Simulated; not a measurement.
**AlN (wurtzite): relaxing cell and atoms**

Aim: for AlN (wurtzite), one run (relaxing cell and atoms).

Method: DFT HSE06, scalar-relativistic, plane waves, PAW, in the unnamed code.

1 further run of the same task is left out (for a known fault of the program).

**Experimental background.**

A printed reference work, monograph reports, for a bulk crystal of AlN: lattice constant a 3.11197 ± 0.00002 Å.

“Self-assembly of well-separated AlN nanowires directly on sputtered metallic TiN films”, 2019, arxiv:1910.07391 quotes, for a bulk crystal of AlN: lattice constant c 4.9808 Å.

The runs below are set against these values where they give the same quantity.

### Step 1. The structure to begin with

Symmetry: P6_3mc, No. 186, hexagonal system. Conventional cell: a = 3.112 Å, b = 3.112 Å, c = 4.980 Å, α = 90.00°, β = 90.00°, γ = 120.00°. Around Al (site symmetry 3m) lie 4 N at 1.89 to 1.90 Å. N (site symmetry 3m) has 4 Al at 1.89 to 1.90 Å as nearest neighbours.

Coordinates:

```
CELL_PARAMETERS angstrom
3.11200 0.00000 0.00000
-1.55600 2.69507 0.00000
0.00000 0.00000 4.98000
ATOMIC_POSITIONS crystal
Al 0.33333 0.66667 0.00000
Al 0.66667 0.33333 0.50000
N 0.33333 0.66667 0.38200
N 0.66667 0.33333 0.88200
```

### Step 2. Relaxing cell and atoms: AlN (wurtzite), no spin

input.yaml reads:

```yaml
crystal:
  lattice:
    - [3.112, 0.0, 0.0]
    - [-1.556, 2.6950710566, 0.0]
    - [0.0, 0.0, 4.98]
  atoms:
    - { symbol: Al, position: [0.3333333333, 0.6666666667, 0.0] }
    - { symbol: Al, position: [0.6666666667, 0.3333333333, 0.5] }
    - { symbol: "N", position: [0.3333333333, 0.6666666667, 0.382] }
    - { symbol: "N", position: [0.6666666667, 0.3333333333, 0.882] }
scf:
  occupations: { method: fixed }
output:
  forces: true
  stress: true
  eigenvalues: true
hamiltonian:
  xc: hse06
kpoints:
  mp_grid: { grid: [6, 6, 4] }
relax:
  f_tol: 0.003
  max_steps: 40
  cell: { stress_tol: 0.02 }
```

Launch:

```bash
$ dft run input.yaml --threads 16 --pin off --max-ram 40960MiB --backend cpu --events-out ev --progress --plain --runs-dir out
```

What it wrote:

```text
Warning: RAYON_NUM_THREADS=16 ignored (pool sized by the plan → 16); use --threads N
Engine: dft, aarch64-unknown-linux-gnu
Pseudopotentials: kind: paw
Pseudopotential: Al, paw, valence charge 3, recommended cutoff 420 eV (normal), Al.paw
Pseudopotential: N, paw, valence charge 5, recommended cutoff 420 eV (normal), N.paw
Functional definition: HSE06
  parameter a = 0.25
  parameter omega = 0.11/bohr
  exchange = pbe_x - a*pbe_x_sr(omega) + a*exact_x_sr(omega)
  correlation = pbe_c
davidson cushion auto → on  (no smearing: the cushion is to keep the highest requested band from converging to the state above it; pin scf.eigensolver.cushion to override)
Crystal: 4 atoms, lattice volume = 41.768 Å³
Basis set: ecut = 420 eV, 809 PW (Γ), exchange–correlation on 48×48×72 points (8 copies of the dense FFT grid, shifted against one another)
Bands: 12, of which v1, the nominal top of the filled ones, is band 8 counted from 1 (7 counted from 0)
Symmetry: 12 space group operations
Space group: P63mc (ITA 186), of the structure as read, at distance tolerance 3.5e-5 Å
k-points: 21 of 144 (time reversal used)
Non-local potential: Al, projectors of the file, l = 0: 2, l = 1: 2, l = 2: 1
Non-local potential: N, projectors of the file, l = 0: 2, l = 1: 2, l = 2: 1
PAW form: soft (Blöchl's): semilocal exchange-correlation on the pseudo side does not see the compensation charge
PAW frozen core: Al, regenerated for the run's functional, and the local potential with it (the file was generated under x = pbe(κ = 0.804, μ = 0.2195149727645171), c = pbe(β = 0.06672455060314922))
PAW frozen core: N, regenerated for the run's functional, and the local potential with it (the file was generated under x = pbe(κ = 0.804, μ = 0.2195149727645171), c = pbe(β = 0.06672455060314922))
PAW one-centre angular grid: Al, 110 points (default); XC on 64 Gauss nodes
PAW one-centre angular grid: N, 110 points (default); XC on 64 Gauss nodes
Initial density: superposition of atomic densities (neutral atoms: chi_scale 0, normalization atom), corrected by the library's trained network
Initial wavefunctions: pseudopotential atomic-orbital guess
Functional: x = pbe(κ = 0.804, μ = 0.2195149727645171), c = pbe(β = 0.06672455060314922), warm-up for x = pbe(κ = 0.804, μ = 0.2195149727645171) + 0.25 (exact − pbe) at short range (hse, ω = 0.20786987370883472 Å⁻¹), c = pbe(β = 0.06672455060314922); HSE06 as pw.x's `hse` composes it (authors' and Libxc's form: `xc: wpbeh`)
SCF iter   1: F=—  HF=-1848.485949 eV  |F-HF|=—  |Δ(HF+E_count)|=         —  Δρ=8.60e-4  dr2=1.45e-4  ethr=1.77e-3  ⟨swp⟩=7.6  Hψ=1405  notcnv=0
preconditioner: auto → none  [insulator: Δε(μ)=4.188 eV  Ē_g=13.135 eV  n_scr=2 (ndim 8)  ℏωp=23.0 eV  f_vac=0.000]
SCF iter   2: F=—  HF=-1848.486670 eV  |F-HF|=—  |Δ(HF+E_count)|=   7.21e-4  Δρ=4.46e-4  dr2=3.99e-5  ethr=9.05e-7  ⟨swp⟩=5.9  Hψ=1159  notcnv=0  defer=10
SCF iter   3: F=—  HF=-1848.486730 eV  |F-HF|=—  |Δ(HF+E_count)|=   6.01e-5  Δρ=2.10e-4  dr2=8.18e-6  ethr=2.49e-7  ⟨swp⟩=3.4  Hψ=788  notcnv=0  defer=2
iter 4 solved again at ethr=2.73e-9 eV; its pass at ethr=5.11e-8 eV (dr2=4.37e-7 eV) is discarded
SCF iter   4: F=—  HF=-1848.486742 eV  |F-HF|=—  |Δ(HF+E_count)|=   1.22e-5  Δρ=5.75e-5  dr2=4.08e-7  ethr=2.73e-9  ⟨swp⟩=3.0  Hψ=1357  notcnv=0  defer=2
SCF iter   5: F=—  HF=-1848.486744 eV  |F-HF|=—  |Δ(HF+E_count)|=   1.68e-6  Δρ=4.35e-6  dr2=3.55e-9  ethr=2.55e-9  ⟨swp⟩=3.7  Hψ=850  notcnv=0
SCF iter   6: F=—  HF=-1848.486744 eV  |F-HF|=—  |Δ(HF+E_count)|=   8.09e-9  Δρ=4.80e-7  dr2=5.84e-11  ethr=2.22e-11  ⟨swp⟩=4.1  Hψ=870  notcnv=0
SCF iter   7: F=-1848.486744 eV  HF=-1848.486744 eV  |F-HF|=2.27e-12  |Δ(HF+E_count)|=  3.55e-11  Δρ=7.12e-8  dr2=1.10e-12  ethr=1.00e-12  ⟨swp⟩=3.2  Hψ=692  notcnv=0
SCF 1 converged in 7 iterations: F = -1848.486744 eV  dr2 = 1.10e-12
Initial density: handed on by an earlier stage of this run
Initial wavefunctions: those handed on with the density
Functional: x = pbe(κ = 0.804, μ = 0.2195149727645171) + 0.25 (exact − pbe) at short range (hse, ω = 0.20786987370883472 Å⁻¹), c = pbe(β = 0.06672455060314922); HSE06 as pw.x's `hse` composes it (authors' and Libxc's form: `xc: wpbeh`)
Exchange kernel: α = 0.2500, screened, ω = 0.2079 Å⁻¹, Wigner–Seitz truncation, v(0) = 1043.3433 eV·Å³, q-mesh 6×6×4, nearest image of the exchange supercell L = 18.67 Å, pair-density grid 15×15×24, without the augmentation charges, whose exchange is taken in its separable form by FFT convolution over the k-point mesh (sized by the pseudopotential files, 20×20×36 at the most), smooth part of the exact exchange by density-matrix convolution
Frozen-core exchange: fock
iter 1 solved again at ethr=3.94e-5 eV; its pass at ethr=1.00e-1 eV (dr2=6.31e-3 eV) is discarded
SCF iter   1: F=—  HF=-1849.421074 eV  |F-HF|=—  |Δ(HF+E_count)|=         —  Δρ=6.25e-3  dr2=7.74e-3  ethr=3.94e-5  ⟨swp⟩=5.4  Hψ=1596  notcnv=0
preconditioner: auto → none  [insulator: Δε(μ)=5.505 eV  Ē_g=15.130 eV  n_scr=2 (ndim 8)  ℏωp=23.0 eV  f_vac=0.000]
SCF iter   2: F=—  HF=-1849.418282 eV  |F-HF|=—  |Δ(HF+E_count)|=   2.79e-3  Δρ=2.85e-3  dr2=2.19e-3  ethr=3.94e-5  ⟨swp⟩=2.0  Hψ=588  notcnv=0
SCF iter   3: F=—  HF=-1849.417602 eV  |F-HF|=—  |Δ(HF+E_count)|=   6.80e-4  Δρ=6.80e-5  dr2=4.77e-4  ethr=9.30e-6  ⟨swp⟩=2.0  Hψ=589  notcnv=0
SCF iter   4: F=—  HF=-1849.422660 eV  |F-HF|=—  |Δ(HF+E_count)|=   5.06e-3  Δρ=5.02e-4  dr2=8.03e-5  ethr=5.24e-9  ⟨swp⟩=7.0  Hψ=1464  notcnv=0  defer=16
SCF iter   5: F=—  HF=-1849.422646 eV  |F-HF|=—  |Δ(HF+E_count)|=   1.37e-5  Δρ=2.28e-4  dr2=2.33e-5  ethr=5.24e-9  ⟨swp⟩=4.1  Hψ=1092  notcnv=0
SCF iter   6: F=—  HF=-1849.422640 eV  |F-HF|=—  |Δ(HF+E_count)|=   6.21e-6  Δρ=1.64e-5  dr2=5.95e-6  ethr=5.24e-9  ⟨swp⟩=4.0  Hψ=1035  notcnv=0
SCF iter   7: F=-1849.422694 eV  HF=-1849.422694 eV  |F-HF|=5.72e-8  |Δ(HF+E_count)|=   5.37e-5  Δρ=5.80e-5  dr2=1.55e-6  ethr=5.47e-10  ⟨swp⟩=6.2  Hψ=1254  notcnv=0  defer=11
SCF 2 stopped early in 7 iterations: F = -1849.422694 eV  dr2 = 1.55e-6
  Residual-converged pass: ⟨swp⟩=2.9  Hψ=599  notcnv=0  max |occ|·‖R‖ = 6.6e-6 eV (tolerance 6.7e-6 eV)  dr2=1.55e-6  dr2_onsite=4.64e-8  max |Δocc| = 0.0e0
hybrid outer 1: dexx = +5.640e-3 eV, tail = 9.47e-6 eV
Exchange kernel: α = 0.2500, screened, ω = 0.2079 Å⁻¹, Wigner–Seitz truncation, v(0) = 1043.3433 eV·Å³, q-mesh 6×6×4, nearest image of the exchange supercell L = 18.67 Å, pair-density grid 15×15×24, without the augmentation charges, whose exchange is taken in its separable form by FFT convolution over the k-point mesh (sized by the pseudopotential files, 20×20×36 at the most), smooth part of the exact exchange by density-matrix convolution
Frozen-core exchange: fock
SCF iter   1: F=—  HF=-1849.422682 eV  |F-HF|=—  |Δ(HF+E_count)|=         —  Δρ=2.17e-5  dr2=6.24e-8  ethr=2.96e-7  ⟨swp⟩=2.5  Hψ=607  notcnv=0
preconditioner: auto → none  [insulator: Δε(μ)=5.554 eV  Ē_g=15.141 eV  n_scr=2 (ndim 8)  ℏωp=23.0 eV  f_vac=0.000]
SCF iter   2: F=—  HF=-1849.422682 eV  |F-HF|=—  |Δ(HF+E_count)|=   1.81e-7  Δρ=7.25e-6  dr2=1.59e-8  ethr=3.20e-10  ⟨swp⟩=5.1  Hψ=1103  notcnv=0  defer=5
SCF iter   3: F=—  HF=-1849.422682 eV  |F-HF|=—  |Δ(HF+E_count)|=   2.74e-9  Δρ=2.86e-6  dr2=1.24e-9  ethr=8.79e-11  ⟨swp⟩=2.9  Hψ=620  notcnv=0
SCF iter   4: F=—  HF=-1849.422682 eV  |F-HF|=—  |Δ(HF+E_count)|=   7.09e-9  Δρ=6.09e-7  dr2=7.93e-11  ethr=5.24e-12  ⟨swp⟩=4.8  Hψ=947  notcnv=0  defer=6
SCF iter   5: F=-1849.422682 eV  HF=-1849.422682 eV  |F-HF|=2.23e-11  |Δ(HF+E_count)|=  6.37e-12  Δρ=3.43e-8  dr2=7.25e-12  ethr=1.00e-12  ⟨swp⟩=2.2  Hψ=594  notcnv=0
SCF 3 stopped early in 5 iterations: F = -1849.422682 eV  dr2 = 7.25e-12
  Residual-converged pass: ⟨swp⟩=4.0  Hψ=823  notcnv=0  max |occ|·‖R‖ = 9.3e-9 eV (tolerance 1.0e-8 eV)  dr2=7.28e-12  dr2_onsite=1.20e-13  max |Δocc| = 0.0e0
hybrid outer 2: dexx = +1.161e-7 eV, tail = 1.63e-9 eV, Δε = 1.71e-3 eV (about 2.79e-5 eV left of the loop's levels), ΔF = 5.97e-4 eV/Å (tail 1.40e-4)
Exchange kernel: α = 0.2500, screened, ω = 0.2079 Å⁻¹, Wigner–Seitz truncation, v(0) = 1043.3433 eV·Å³, q-mesh 6×6×4, nearest image of the exchange supercell L = 18.67 Å, pair-density grid 15×15×24, without the augmentation charges, whose exchange is taken in its separable form by FFT convolution over the k-point mesh (sized by the pseudopotential files, 20×20×36 at the most), smooth part of the exact exchange by density-matrix convolution
Frozen-core exchange: fock
SCF iter   1: F=—  HF=-1849.422682 eV  |F-HF|=—  |Δ(HF+E_count)|=         —  Δρ=1.43e-6  dr2=5.20e-10  ethr=5.10e-11  ⟨swp⟩=3.4  Hψ=684  notcnv=0
SCF iter   2: F=-1849.422682 eV  HF=-1849.422682 eV  |F-HF|=6.82e-13  |Δ(HF+E_count)|=  1.68e-10  Δρ=1.22e-7  dr2=4.94e-12  ethr=3.19e-12  ⟨swp⟩=3.3  Hψ=753  notcnv=0
SCF 4 converged in 2 iterations: F = -1849.422682 eV  dr2 = 4.94e-12
  Residual-converged pass: ⟨swp⟩=4.0  Hψ=820  notcnv=0  max |occ|·‖R‖ = 9.1e-9 eV (tolerance 1.0e-8 eV)  dr2=4.62e-12  dr2_onsite=2.75e-13  max |Δocc| = 0.0e0
hybrid outer 3: dexx = +3.126e-11 eV, tail = 1.09e-11 eV, Δε = 2.70e-6 eV (about 2.53e-7 eV left of the loop's levels), ΔF = 6.90e-6 eV/Å (tail 3.67e-6)
relax step   1: F+E_penalty+E_count = -1849.42268240 eV  Δ(F+E_penalty+E_count) = +0.000e0 eV  max|allowed force component| = 1.115e-3 eV/Å  Δτ_max = 0.0000 Å  P = -1.438 GPa  Ω = 41.768 Å³  (21 SCF iters, accepted)
[... 32 lines left out ...]
relax step   2: F+E_penalty+E_count = -1849.42402260 eV  Δ(F+E_penalty+E_count) = -1.340e-3 eV  max|allowed force component| = 2.431e-4 eV/Å  Δτ_max = 0.0000 Å  P = -0.679 GPa  Ω = 41.619 Å³  energy of the carried Pulay correction = +3.601e-4 eV  (12 SCF iters, accepted)
[... 32 lines left out ...]
relax step   3: F+E_penalty+E_count = -1849.42462239 eV  Δ(F+E_penalty+E_count) = -5.998e-4 eV  max|allowed force component| = 9.302e-4 eV/Å  Δτ_max = 0.0001 Å  P = +0.006 GPa  Ω = 41.487 Å³  energy of the carried Pulay correction = +6.819e-4 eV  (12 SCF iters, accepted)
[... 23 lines left out ...]
relax step   4: F+E_penalty+E_count = -1849.42406833 eV  Δ(F+E_penalty+E_count) = +5.541e-4 eV  max|allowed force component| = 1.023e-3 eV/Å  Δτ_max = 0.0000 Å  P = -0.024 GPa  Ω = 41.487 Å³  stress off target by 2.52e-2 GPa  SCF on the basis re-selected at this cell (its energy is not comparable with the rows above)  (9 SCF iters)
[... 23 lines left out ...]
relax step   5: F+E_penalty+E_count = -1849.42408009 eV  Δ(F+E_penalty+E_count) = -1.176e-5 eV  max|allowed force component| = 6.230e-4 eV/Å  Δτ_max = 0.0000 Å  P = +0.000 GPa  Ω = 41.483 Å³  energy of the carried Pulay correction = +1.133e-5 eV  (8 SCF iters, accepted)
[... 21 lines left out ...]
relax step   6: F+E_penalty+E_count = -1849.42403969 eV  Δ(F+E_penalty+E_count) = +4.040e-5 eV  max|allowed force component| = 6.274e-4 eV/Å  Δτ_max = 0.0000 Å  P = -0.001 GPa  Ω = 41.483 Å³  stress off target by 1.53e-3 GPa  SCF on the basis re-selected at this cell (its energy is not comparable with the rows above)  (7 SCF iters)
basis re-selected at this cell: Δ(F+E_penalty+E_count) = +4.040e-5 eV, ΔP = -0.001 GPa vs the last step (what re-selecting the basis moved, of the pressure what is left beyond the Pulay correction that the steps carried, after the strain that the cell walked since its last selection, with what the two solves' SCF thresholds leave and, on support functions, any second-order correction that the steps lacked; it is no measure of the basis error at this ecutwfc). This SCF's stress stands 1.53e-3 GPa from its target on what of the cell is left free (relax.cell.stress_tol is 2.00e-2 GPa) and its largest allowed force component is 6.27e-4 eV/Å (relax.f_tol is 3.00e-3 eV/Å): within both
hybrid SCF converged: 2 outer / 7 inner (+0 warm-up), last move |dexx| = 7.11e-14 eV, tail = 8.88e-14 eV
Stability not checked: this state was not tested for a lower state beside it, because the functional holds exact exchange (a hybrid, or Hartree-Fock), whose exchange loop this test does not read (fock_operator; see scf.lower_state_search)
Free energy (F): -1849.424040 eV
Frozen-core exchange: fock
Harris-Foulkes:  -1849.424040 eV  (|F-HF|=4.55e-13)
Internal energy: -1849.424040 eV  (E = F + TS)
E sigma→0 (E₀):  -1849.424040 eV
Fermi energy:    6.317229 eV
--- Per-component energies (eV) ---
  E_band       = 8.776640
  E_kinetic    = 320.649390
  E_local      = -446.062362  (includes V_loc(G=0)·N_el)
  E_nonlocal   = 108.557463
  E_hartree    = 155.870437
  E_xc         = -165.376597
  E_vxc        = -174.104424  (∫ρ·V_xc dr)
  E_exx        = -35.925075  (= α·E_x^exact, valence–valence)
  E_paw        = -1193.815998  (= ΣΔE_a)
  E_vpaw       = -40.154344  (= ΣTr[D̂ρ^β])
  E_aug_tail   = 0.000192  (compensation charges beyond the density's cutoff)
  E_ewald      = -593.187500
  E_core_change = -0.133989  (= ΣΔE_core)
  E_smearing   = -0.000000  (= −TS)
  E_closure    = -0.000000  (closes the sum)
  Σ components = -1849.424040   (vs F -1849.424040, Δ=0.00e0)
--- Forces (eV/Å), atoms counted from 1 ---
  atom   1  Al     0.00000000    -0.00000000    -0.00064051
  atom   2  Al    -0.00000000     0.00000000    -0.00064051
  atom   3  N     -0.00000000     0.00000000     0.00061436
  atom   4  N     -0.00000000    -0.00000000     0.00061436
  max |Σ_I F_I| component: 5.23e-5 eV/Å
--- Stress (GPa, compression-positive) ---
       -0.001531      -0.000000       0.000000
        0.000000      -0.001531      -0.000000
        0.000000      -0.000000       0.001065
  P = ⅓ Tr σ = -0.0007 GPa (-0.007 kbar)
--- Band table (eV; the first three rows and the last of 21) ---
  k-point 0: bands = ["-10.3945", "-8.0993", "-0.1917", "5.3492", "5.3492", "6.0669", "6.0669", "6.3172", "11.9358", "14.5125", "18.8305", "19.1280"]
  k-point 1: bands = ["-10.1399", "-8.5587", "0.6786", "5.0495", "5.4487", "5.4487", "5.9560", "5.9560", "12.9288", "14.6444", "18.4303", "19.0865"]
  k-point 2: bands = ["-9.4415", "-9.4415", "2.7261", "2.7261", "5.6966", "5.6966", "5.6966", "5.6966", "14.3244", "14.3244", "18.3889", "18.3889"]
  k-point 20: bands = ["-7.6786", "-7.6786", "1.0716", "1.0716", "2.1273", "2.1273", "5.4445", "5.4445", "15.2266", "15.2266", "15.6730", "15.6730"]
--- Relaxed structure (4 steps of the walk, 4 accepted, 2 SCFs on fresh bases) ---
  F+E_penalty+E_count = -1849.42403969 eV   max|allowed force component| = 6.274e-4 eV/Å   (the final SCF, on the basis selected at the relaxed cell)
  cell:  # Å, volume = 41.4826 Å³
    - [3.1050351875255315, 0.0, 0.0]
    - [-1.5525175937627658, 2.689039352041688, -9.349986976787446e-36]
    - [0.0, -1.7277071426584472e-35, 4.968239214171103]
  atoms:
    - { symbol: Al, position: [0.3333333333333333, 0.6666666666666666, -2.1686141505329395e-5] }
    - { symbol: Al, position: [0.6666666666666666, 0.3333333333333333, 0.4999783138584947] }
    - { symbol: N, position: [0.3333333333333333, 0.6666666666666666, 0.38202168614150533] }
    - { symbol: N, position: [0.6666666666666666, 0.3333333333333333, 0.8820216861415054] }
```

Wall time 14 s (16 threads of Arm Neoverse V2, shared host); peak memory 1 GiB.

Relaxation path:

```csv
step,energy from step 1 (eV/cell),largest force component (eV/Å),pressure (GPa),volume (Å³)
1,0.0000,0.0011,-1.44,41.77
2,-0.0013,0.0002,-0.68,41.62
3,-0.0019,0.0009,0.01,41.49
4,-0.0014,0.0010,-0.02,41.49
5,-0.0014,0.0006,0.00,41.48
6,-0.0014,0.0006,0.00,41.48
```

Step 1 is the start. Steps 4, 6 each repeat the geometry before them on a plane-wave basis chosen anew, so the energy can jump there without any move.

|  | before | after | change |
| --- | --- | --- | --- |
| a (Å) | 3.112 | 3.105 | -0.2 % |
| b (Å) | 3.112 | 3.105 | -0.2 % |
| c (Å) | 4.980 | 4.968 | -0.2 % |
| volume (Å³/atom) | 10.44 | 10.37 | -0.7 % |
| shortest distance (Å) | 1.890 | 1.886 | -0.2 % |
| space group (0.01 Å) | P6_3mc | P6_3mc | same |

Forces and stress were held to the start's 12 operations: a distortion of lower symmetry was not tested.

### Step 3. Results

| step | volume (Å³/atom) | pressure (GPa) | energy (eV) | gap on the mesh (eV) | time |
| --- | --- | --- | --- | --- | --- |
| 2 | 10.37 | 0.0 | -1849.424 | 5.62 | 14 s |

| quantity | value |
| --- | --- |
| relaxed cell, step 2 | a = 3.105 Å, b = 3.105 Å, c = 4.968 Å, α = 90.00°, β = 90.00°, γ = 120.00° |

In words: Measured lattice constant a of AlN: 3.11197 Å (a printed reference work, monograph). This calculation gives 3.105 Å (-0.2 %). Against the measured lattice constant c of AlN, 4.9808 Å (quoted in “Self-assembly of well-separated AlN nanowires directly on sputtered metallic TiN films”, 2019, arxiv:1910.07391), the calculated 4.968 Å is off by -0.3 %. That is the cell relaxed with HSE06, without thermal expansion or zero-point motion.
